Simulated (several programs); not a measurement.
## ZnSnP2 (I-42d) from semi-empirical methods to plane-wave DFT

Measured values to be reproduced:
- band gap: 1.66 eV (energy gap, marked Gamma; a printed reference work on semiconductor and metal property tables, Fermi-Dirac integrals)
- volume: 22.56 Å³ an atom (from the lattice constants; a axis; 300 K; a printed reference work on structure and thermal properties of II-IV-V2 chalcopyrite semiconductors)

An 8-atom cell of ZnSnP2 (I-42d) from a materials database, relaxed with r2SCAN in the unnamed code, was computed with several methods. The symmetry is I-42d (No. 122, tetragonal); conventional cell a = 5.650 Å, c = 11.327 Å, 22.60 Å³ an atom. Zn is surrounded by 4 P at 2.38 Å; Sn is surrounded by 4 P at 2.52 Å; P is surrounded by 2 Zn at 2.38 Å and 2 Sn at 2.52 Å. No spin polarisation and no zero-point or thermal motion.

```
Zn Sn P
1.0
    -2.82521    2.82521    5.66357
     2.82521   -2.82521    5.66357
     2.82521    2.82521   -5.66357
Zn Sn P
2 2 4
Direct
  0.75000 0.25000 0.50000
  0.00000 0.00000 0.00000
  0.25000 0.75000 0.50000
  0.50000 0.50000 0.00000
  0.37500 0.35326 0.47826
  0.64674 0.12500 0.02174
  0.10326 0.62500 0.97826
  0.87500 0.89674 0.52174
```

Gaps and times are for a single point on this cell; volume and bulk modulus come from each method's own relaxation or energy curve at fixed shape, which is too stiff where a cell has free coordinates or axes. Times are rough, from shared hosts (AMD EPYC 7R13 Processor; Arm Neoverse V1; Intel Xeon Platinum 8488C), and each method has its own mesh and cell size. A dagger marks a closed or tiny gap in a crystal that DFT finds insulating: a failure of the method or a wrong SCF state. A double dagger marks a value from a curve with shape and coordinates held. PM6 (MOPAC), PM7 (MOPAC), GFN1-xTB (tblite), GFN2-xTB (tblite) treat a cluster of cells at its zone centre, which samples few k points: where these miss a band edge, the gap comes out too large for that reason alone. Gaps from k meshes are read at a limited set of points (mesh, symmetry points, PBE's band edges), so each method's own least gap may be somewhat smaller. xTB and the PM methods were fitted mostly to molecules, and can miss a solid's gap by electronvolts. Minimal bases can be far off for gaps. Times of the plane-wave ladder aren't listed, since it ran on unlike processors and cards. GLLB-SC's gap includes the derivative discontinuity. d marks a direct gap, i an indirect one (no mark: not told apart), a dash a value that wasn't computed or didn't pass its checks.

```csv
method,kind,gap (eV),own volume (Å³/atom),bulk modulus (GPa),atoms computed,processor time
PBEsol,semilocal,–,22.28,–,8,–
GFN1-xTB (tblite),tight binding,0.00†,–,–,cluster,–
light PBE (260 eV and a coarse mesh),light plane-wave,0.89 d,–,–,8,4.3 s
PM7 (MOPAC),semi-empirical,5.79,–,–,cluster,–
GFN2-xTB (tblite),tight binding,0.21†,–,–,cluster,–
PM6 (MOPAC),semi-empirical,5.26,–,–,cluster,–
LDA,semilocal,0.64 d,21.70,–,8,–
PBE/SZV (CP2K),small basis,1.08 d,24.55‡,66‡,8,–
PBE,semilocal,0.83 d,23.24,66‡,8,–
r2SCAN,semilocal,1.25 d,22.60,76‡,8,–
PBE/DZVP (CP2K),small basis,0.90 d,23.53‡,66‡,8,–
GLLB-SC (GPAW),model potential,1.62,–,–,8,–
r2SCANh,hybrid,1.75 d,–,–,8,–
PBE+SOC,semilocal,0.81 d,–,–,8,–
HSE06,hybrid,1.68 d,–,–,8,–
PBE0,hybrid,2.28 d,–,–,8,–
```

Against HSE06 (1.68 eV) and with closed or daggered gaps left aside, the nearest gap at the points sampled is that of GLLB-SC (GPAW) (-0.06 eV) and the farthest that of PM7 (MOPAC) (+4.11 eV). HSE06 is only a yardstick of convenience, and nearness to it can be luck.

Volumes against r2SCAN's: PBEsol -1.4 %, LDA -4.0 %, PBE +2.8 %.

Comparison with experiment:
- Band gap, measured 1.66 eV: GFN1-xTB (tblite) -1.66 eV, light PBE (260 eV and a coarse mesh) -0.77 eV, PM7 (MOPAC) +4.13 eV, GFN2-xTB (tblite) -1.45 eV, PM6 (MOPAC) +3.60 eV, LDA -1.02 eV, PBE/SZV (CP2K) -0.58 eV, PBE -0.83 eV, r2SCAN -0.41 eV, PBE/DZVP (CP2K) -0.76 eV, GLLB-SC (GPAW) -0.04 eV, r2SCANh +0.09 eV, PBE+SOC -0.85 eV, HSE06 +0.02 eV, PBE0 +0.62 eV.
- Volume, measured 22.56 Å³ an atom: PBEsol -1.2 %, LDA -3.8 %, PBE +3.0 %, r2SCAN +0.2 %.
The calculations are for a static lattice; samples hold vibrations, temperature and, in optical gaps, excitons. A measured value is shown where most reports agree with it, and only for the quantities listed.

Only the rows marked +SOC include spin-orbit coupling.
